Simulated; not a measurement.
**A workflow on HO2 (hydroperoxy)**

We compute a series of 27 runs (UMP2/3-21G, UCCSD/3-21G, UCCSD(T)/3-21G, UCCSDT/3-21G, UCCSDT(Q)/3-21G, UCCSDTQ/3-21G, UBLYP/cc-pV(D+d)Z, UBLYP/cc-pV(T+d)Z, and more) of HO2. The setting varied is the accuracy, number of roots. 

The results are computed with an electronic-structure code.

**Experimental background.**

Laser magnetic resonance on the gaseous radical gives the rotational constants. An early determination, taken from a reference work, has A = 20.358 ± 0.003 cm⁻¹, B = 1.1179 ± 0.0008 cm⁻¹ and C = 1.0567 ± 0.0005 cm⁻¹ [3].

Matrix-isolation spectroscopy gives the vibrational fundamentals. A reference work lists the O–H stretch at 3414 cm⁻¹, the bend at 1389 cm⁻¹ and the O–O stretch at 1101 cm⁻¹ [8]. Infrared spectra of carbon-doped solid argon at 10 K, irradiated with vacuum-ultraviolet light, show a band at 1388.5 cm⁻¹ that is assigned to HOO and labelled ν₁ [7]. Its position is that of the bend, usually numbered ν₂. The O–H stretch needs the most care in a comparison: a harmonic calculation on the free molecule should lie higher by roughly 250 cm⁻¹, mostly through anharmonicity, with a matrix shift of some 20 cm⁻¹ included.

Electron spectroscopy of the gas gives a vertical ionisation energy of 11.5 eV for the outermost valence shell [1]. Another reference work gives a first ionisation energy of 11.35 ± 0.01 eV [2]. The lower figure is what would be expected of an adiabatic threshold, so the two need not conflict.

Thermochemical compilations give the enthalpy of formation of the gas from the elements. One evaluation has 15.2 kJ/mol at 0 K and 12.3 kJ/mol at 298 K [4]. An older 298 K value of 13.8 ± 3.3 kJ/mol [6] agrees with the latter within its uncertainty, whereas another old value, 22.2 ± 8 kJ/mol [5], is too high. Zero-point motion raises the 0 K enthalpy by roughly 15 kJ/mol over a purely electronic reaction energy, because the radical holds more zero-point energy than the H₂ and O₂ from which it is formed.

Sources

[1] a printed reference work, on molecular photoionization in astrophysics and aeronomy
[2] a printed reference work, on ionisation energies of gas-phase atoms and small molecules
[3] a printed reference work, on laser magnetic resonance spectra of gaseous free radicals
[4] a printed reference work, on gas-phase enthalpies of formation of atmospheric species
[5] a printed reference work, on heats of formation of free radicals
[6] a printed reference work, on standard thermodynamic properties of minerals and gases
[7] "Laboratory experiments on the low temperature formation of carbonaceous grains in the ISM" (2017, arXiv:1710.08445)
[8] a printed reference work, on vibrational frequencies of small inorganic molecules

This is context; the session makes no direct comparison.

### 1 The molecule

HO2: 3 atoms, total charge 0, spin state doublet. SMILES: `[O]O`. The shape is that of a PBE0-D4/def2-TZVP optimisation.

Bond lengths: O1–O2 1.309 Å, O2–H3 0.975 Å. Angles: O1–O2–H3 105.8°.

### 2 The energy at UMP2/3-21G (run 1)

Contents of in.yaml:

```yaml
crystal:
  periodic: [false, false, false]
  atoms:
    - {symbol: O, position_ang: [-0.355150, 0.941950, -0.088650]}
    - {symbol: O, position_ang: [-0.244540, -0.359400, -0.172440]}
    - {symbol: H, position_ang: [0.599690, -0.582550, 0.261090]}
basis:
  gaussian:
    orbitals: 3-21G.json
output:
  orbitals: {seedname: orbitals}
correlation:
  method: mp2
  frozen_orbitals: {H: 0, O: 1}
scf:
  omitted_lower_state_checks: [cluster_reference, increment]
magnetization:
  spin_polarized: true
  initial_magnetization: 1
```

The basis set 3-21G is read from a file made from the Basis Set Exchange's data (not shown).

The run is started by

```sh
$ dft run in.yaml --threads 1 --pin off --max-ram 3480MiB --events-out events.jsonl --progress --plain --runs-dir runs
```

Log:

```text
Warning: RAYON_NUM_THREADS=1 ignored (pool sized by the plan → 1); use --threads N
Functional definition: HF
  name "HF"
  exchange = exact_x
  correlation = 0
these checks for a lower state are left out or cut short: cluster_reference, increment
188 factors; integrals over basis functions are off by at most 6.3e-4 eV
mean field evaluation 1: about -4062.2432 eV, gradient 1.4e1 eV
mean field evaluation 2: about -4062.3726 eV, gradient 1.4e1 eV
mean field evaluation 4: about -4063.5995 eV, gradient 2.4e0 eV
mean field evaluation 8: about -4063.7840 eV, gradient 1.1e0 eV
mean field evaluation 16: about -4063.8262 eV, gradient 1.5e-6 eV
mean field evaluation 32: about -4063.2274 eV, gradient 5.3e-1 eV
mean field -4063.82617743 eV, -149.3428574602 hartree, gradient 2.9e-6 eV, S^2 0.755585; 6 other end points of the search recorded, 0 dependent functions left out
2 core orbitals not correlated: weight in the atoms' cores, before any rotation towards them, 1.000 or more for the frozen orbitals, at most 0.000 for the correlated occupied ones
reference -4063.82617743 eV, -149.3428574602 hartree; 7, 6 occupied and 11, 12 virtual orbitals, 188 factors
second order -5.79248930 eV of doubles, -0.00000000 eV of singles
Total energy: -4069.61866673 eV, -149.5557275156 hartree
Checks for a lower state left out: cluster_reference, increment
```

It took 0.16 s on 1 thread of Arm Neoverse V1, shared host.

### 3 The singlet cation: a single-point energy at UMP2/3-21G (run 2)

Contents of job.yaml:

```yaml
crystal:
  periodic: [false, false, false]
  atoms:
    - {symbol: O, position_ang: [-0.355150, 0.941950, -0.088650]}
    - {symbol: O, position_ang: [-0.244540, -0.359400, -0.172440]}
    - {symbol: H, position_ang: [0.599690, -0.582550, 0.261090]}
basis:
  gaussian:
    orbitals: 3-21G.json
total_charge: 1
magnetization:
  spin_polarized: true
  initial_magnetization: 0
correlation:
  method: mp2
  frozen_orbitals: {H: 0, O: 1}
scf:
  omitted_lower_state_checks: [cluster_reference, increment]
```

The basis set 3-21G is read from a file made from the Basis Set Exchange's data (not shown).

The run is started by

```sh
$ dft run job.yaml --threads 1 --pin off --max-ram 3480MiB --events-out events.jsonl --progress --plain --runs-dir runs
```

Log (excerpt; [...] marks lines left out):

```text
Warning: RAYON_NUM_THREADS=1 ignored (pool sized by the plan → 1); use --threads N
[... 2 set-up lines as earlier in the session ...]
[...]
188 factors; integrals over basis functions are off by at most 6.3e-4 eV
[...]
mean field -4052.43502036 eV, -148.9242401591 hartree, gradient 1.3e-7 eV, S^2 1.022032; 10 other end points of the search recorded, 0 dependent functions left out
2 core orbitals not correlated: weight in the atoms' cores, before any rotation towards them, 1.000 or more for the frozen orbitals, at most 0.000 for the correlated occupied ones
reference -4052.43502036 eV, -148.9242401591 hartree; 6, 6 occupied and 12, 12 virtual orbitals, 188 factors
second order -5.55706493 eV of doubles, -0.00000000 eV of singles
Total energy: -4057.99208529 eV, -149.1284585286 hartree
Checks for a lower state left out: cluster_reference, increment
```

Wall time 0.26 s (1 thread of Arm Neoverse V1, shared host).

Runs 3 to 21 aren't shown in full; the table further down has their settings and results.

### 4 A single-point energy at SC-NEVPT2(5,6)/6-31G(d) (Cartesian functions) (run 22)

Contents of job.yaml:

```yaml
crystal:
  periodic: [false, false, false]
  atoms:
    - symbol: O
      position_ang: [-0.355150, 0.941950, -0.088650]
    - symbol: O
      position_ang: [-0.244540, -0.359400, -0.172440]
    - symbol: H
      position_ang: [0.599690, -0.582550, 0.261090]
basis:
  gaussian: {orbitals: "6-31G*"}
magnetization: {spin_polarized: false, initial_magnetization: 1}
correlation:
  method: sc_nevpt2
  active_space: {window: {electrons: 5, orbitals: 6}, states: [{multiplicity: 2, weights: [1]}]}
```

The run is started by

```sh
$ dft run job.yaml --threads 1 --pin off --max-ram 3480MiB --events-out events.jsonl --progress --plain --runs-dir runs
```

Log (excerpt; [...] marks lines left out):

```text
Warning: RAYON_NUM_THREADS=1 ignored (pool sized by the plan → 1); use --threads N
[... 2 set-up lines as earlier in the session ...]
[...]
284 factors; integrals over basis functions are off by at most 1.6e-3 eV
[...]
mean field -4086.17902488 eV, -150.1643094528 hartree, gradient 4.1e-6 eV, S^2 0.750000; 6 other end points of the search recorded, 0 dependent functions left out
reference -4086.17902488 eV, -150.1643094528 hartree; 9, 8 occupied and 23, 24 virtual orbitals, 284 factors
state -4088.35712227 eV, -150.2443530554 hartree
state -4088.35712227 eV, -150.2443530554 hartree; corrected -4095.25359970 eV, -150.4977939263 hartree
state -4088.01504235 eV, -150.2317818503 hartree
state -4088.01504235 eV, -150.2317818503 hartree; corrected -4095.04780187 eV, -150.4902309955 hartree
state -4088.35712227 eV, -150.2443530554 hartree; corrected -4095.25359970 eV, -150.4977939263 hartree
Total energy: -4095.25359970 eV, -150.4977939263 hartree
```

It took 1.9 s on 1 thread of Arm Neoverse V1, shared host.

Runs 23 to 26 aren't shown in full; the table further down has their settings and results.

### 5 A single-point energy at SC-NEVPT2(5,6)/6-31G(d) (Cartesian functions, 8 states averaged) (run 27)

Contents of run.yaml:

```yaml
basis:
  gaussian: {orbitals: "6-31G*"}
crystal:
  periodic: [false, false, false]
  atoms:
    - symbol: O
      position_ang: [-0.355150, 0.941950, -0.088650]
    - symbol: O
      position_ang: [-0.244540, -0.359400, -0.172440]
    - symbol: H
      position_ang: [0.599690, -0.582550, 0.261090]
magnetization: {spin_polarized: false, initial_magnetization: 1}
correlation:
  method: sc_nevpt2
  active_space: {window: {electrons: 5, orbitals: 6}, states: [{multiplicity: 2, weights: [1, 1, 1, 1, 1, 1, 1, 1]}]}
```

The run is started by

```sh
$ dft run run.yaml --threads 1 --pin off --max-ram 3480MiB --events-out events.jsonl --progress --plain --runs-dir runs
```

Log (excerpt; [...] marks lines left out):

```text
Warning: RAYON_NUM_THREADS=1 ignored (pool sized by the plan → 1); use --threads N
[... 2 set-up lines as earlier in the session ...]
[...]
497 factors; integrals over basis functions are off by at most 2.0e-7 eV
[...]
mean field -4086.17910790 eV, -150.1643125038 hartree, gradient 4.1e-6 eV, S^2 0.750000; 6 other end points of the search recorded, 0 dependent functions left out
reference -4086.17910790 eV, -150.1643125038 hartree; 9, 8 occupied and 23, 24 virtual orbitals, 497 factors
state -4086.35998109 eV, -150.1709594710 hartree
state -4085.24905594 eV, -150.1301337247 hartree
state -4079.42683660 eV, -149.9161711102 hartree
state -4078.75105847 eV, -149.8913367221 hartree
state -4078.07945455 eV, -149.8666557334 hartree
state -4077.81906321 eV, -149.8570865278 hartree
state -4077.66043557 eV, -149.8512570698 hartree
state -4076.57311667 eV, -149.8112988372 hartree
state -4086.35998109 eV, -150.1709594710 hartree; corrected -4095.63326656 eV, -150.5117464261 hartree
state -4085.24905594 eV, -150.1301337247 hartree; corrected -4094.61467887 eV, -150.4743140188 hartree
state -4079.42683660 eV, -149.9161711102 hartree; corrected -4088.32992194 eV, -150.2433534619 hartree
state -4078.75105847 eV, -149.8913367221 hartree; corrected -4088.08378850 eV, -150.2343082245 hartree
state -4078.07945455 eV, -149.8666557334 hartree; corrected -4087.35181218 eV, -150.2074085910 hartree
state -4077.81906321 eV, -149.8570865278 hartree; corrected -4087.16190761 eV, -150.2004297267 hartree
state -4077.66043557 eV, -149.8512570698 hartree; corrected -4086.75536309 eV, -150.1854894913 hartree
state -4076.57311667 eV, -149.8112988372 hartree; corrected -4085.75134115 eV, -150.1485923654 hartree
Total energy: -4089.21025999 eV, -150.2757052882 hartree
```

Run time: 7.8 s. Hardware: 1 thread of Arm Neoverse V1, shared host.

The roots found:

```tsv
excited state	energy (eV)
1	1.019
2	7.303
3	7.549
4	8.281
5	8.471
6	8.878
7	9.882
```

### 6 Overview of the runs

```tsv
run	level	accuracy	number of roots	partner	energy (Eh)	⟨S²⟩	wall time
1	UMP2/3-21G	medium	–	base	-149.555728	0.756	0.16 s
2	UMP2/3-21G	medium	–	cation	-149.128459	1.022	0.26 s
3	UCCSD/3-21G	medium	–	base	-149.569362	0.756	0.32 s
4	UCCSD/3-21G	medium	–	cation	-149.162444	1.022	0.46 s
5	UCCSD(T)/3-21G	medium	–	base	-149.574384	0.756	0.42 s
6	UCCSD(T)/3-21G	medium	–	cation	-149.173277	1.022	0.81 s
7	UCCSDT/3-21G	medium	–	base	-149.574954	0.756	1.7 s
8	UCCSDT/3-21G	medium	–	cation	-149.187072	1.022	2 s
9	UCCSDT(Q)/3-21G	medium	–	base	-149.575518	0.756	4.2 s
10	UCCSDT(Q)/3-21G	medium	–	cation	-149.192387	1.022	4.2 s
11	UCCSDTQ/3-21G	medium	–	base	-149.575426	0.756	92 s
12	UCCSDTQ/3-21G	medium	–	cation	-149.190641	1.022	2.1 min
13	UBLYP/cc-pV(D+d)Z	medium	–	base	-150.899438	0.751	1.2 s
14	UBLYP/cc-pV(D+d)Z	medium	–	other spin	-150.678161	3.754	0.93 s
15	UBLYP/cc-pV(T+d)Z	medium	–	base	-150.956563	0.752	2.3 s
16	UBLYP/cc-pV(T+d)Z	medium	–	other spin	-150.736083	3.755	1.6 s
17	UBLYP/cc-pV(Q+d)Z	medium	–	base	-150.971853	0.752	4.2 s
18	UBLYP/cc-pV(Q+d)Z	medium	–	other spin	-150.753421	3.756	3.3 s
19	U-wB97X/def2-TZVP (density fitting with def2-universal-jkfit)	medium	–	base	-150.934527	0.754	3.3 s
20	U-wB97X/def2-TZVP	medium	–	base	-150.934493	0.754	6.3 s
21	U-wB97X/def2-TZVP	high	–	base	-150.934493	0.754	17 s
22	SC-NEVPT2(5,6)/6-31G* (Cartesian functions)	medium	1	base	-150.497794	–	1.9 s
23	SC-NEVPT2(5,6)/6-31G* (Cartesian functions, 2 states averaged)	medium	2	base	-150.472781 (average)	–	1.3 s
24	SC-NEVPT2(5,6)/6-31G* (Cartesian functions, 3 states averaged)	medium	3	base	-150.390216 (average)	–	1.4 s
25	SC-NEVPT2(5,6)/6-31G* (Cartesian functions, 4 states averaged)	medium	4	base	-150.346289 (average)	–	3.9 s
26	SC-NEVPT2(5,6)/6-31G* (Cartesian functions, 6 states averaged)	medium	6	base	-150.304895 (average)	–	9.9 s
27	SC-NEVPT2(5,6)/6-31G* (Cartesian functions, 8 states averaged)	medium	8	base	-150.275705 (average)	–	7.8 s
```

### 7 Summary of results

| quantity | value |
| --- | --- |
| run 27, SC-NEVPT2(5,6)/6-31G*: average energy of the states | -150.27571 Eh |
| run 27, SC-NEVPT2(5,6)/6-31G*: lowest excitation energy within this active space | 1.02 eV |
| vertical ionisation energy (to the singlet cation), UMP2/3-21G | 11.627 eV |
| vertical ionisation energy (to the singlet cation), UCCSD/3-21G | 11.073 eV |
| vertical ionisation energy (to the singlet cation), UCCSD(T)/3-21G | 10.915 eV |
| vertical ionisation energy (to the singlet cation), UCCSDT/3-21G | 10.555 eV |
| vertical ionisation energy (to the singlet cation), UCCSDT(Q)/3-21G | 10.426 eV |
| vertical energy of the quartet above the doublet, UBLYP/cc-pV(D+d)Z | 6.021 eV |
| vertical energy of the quartet above the doublet, UBLYP/cc-pV(T+d)Z | 6.000 eV |
| vertical energy of the quartet above the doublet, UBLYP/cc-pV(Q+d)Z | 5.944 eV |

What this shows: At UMP2/3-21G: removing an electron at fixed nuclei costs 11.63 eV (268 kcal/mol). Only the singlet of the ionised species was computed; a triplet could lie lower. Its partner is spin-contaminated (⟨S²⟩ = 1.02 against 0.00), so the difference is in doubt. At UCCSD/3-21G: removing an electron at fixed nuclei costs 11.07 eV (1068 kJ/mol). At UCCSD(T)/3-21G: the vertical ionisation energy comes to 10.91 eV (1053 kJ/mol). At UCCSDT/3-21G: removing an electron at fixed nuclei costs 10.55 eV (1018 kJ/mol). Totals of different functionals can't be ranked against each other. Spin contamination of the reference: run 2 ⟨S²⟩ = 1.02, run 4 ⟨S²⟩ = 1.02, run 6 ⟨S²⟩ = 1.02, run 8 ⟨S²⟩ = 1.02, run 10 ⟨S²⟩ = 1.02, run 12 ⟨S²⟩ = 1.02. Where it is this large, the reference is a mixture of spin states, and values that rest on it are in doubt. Rows marked as averages are means over several states, not the energy of one. All runs together took 5 min, the longest 2.1 min.
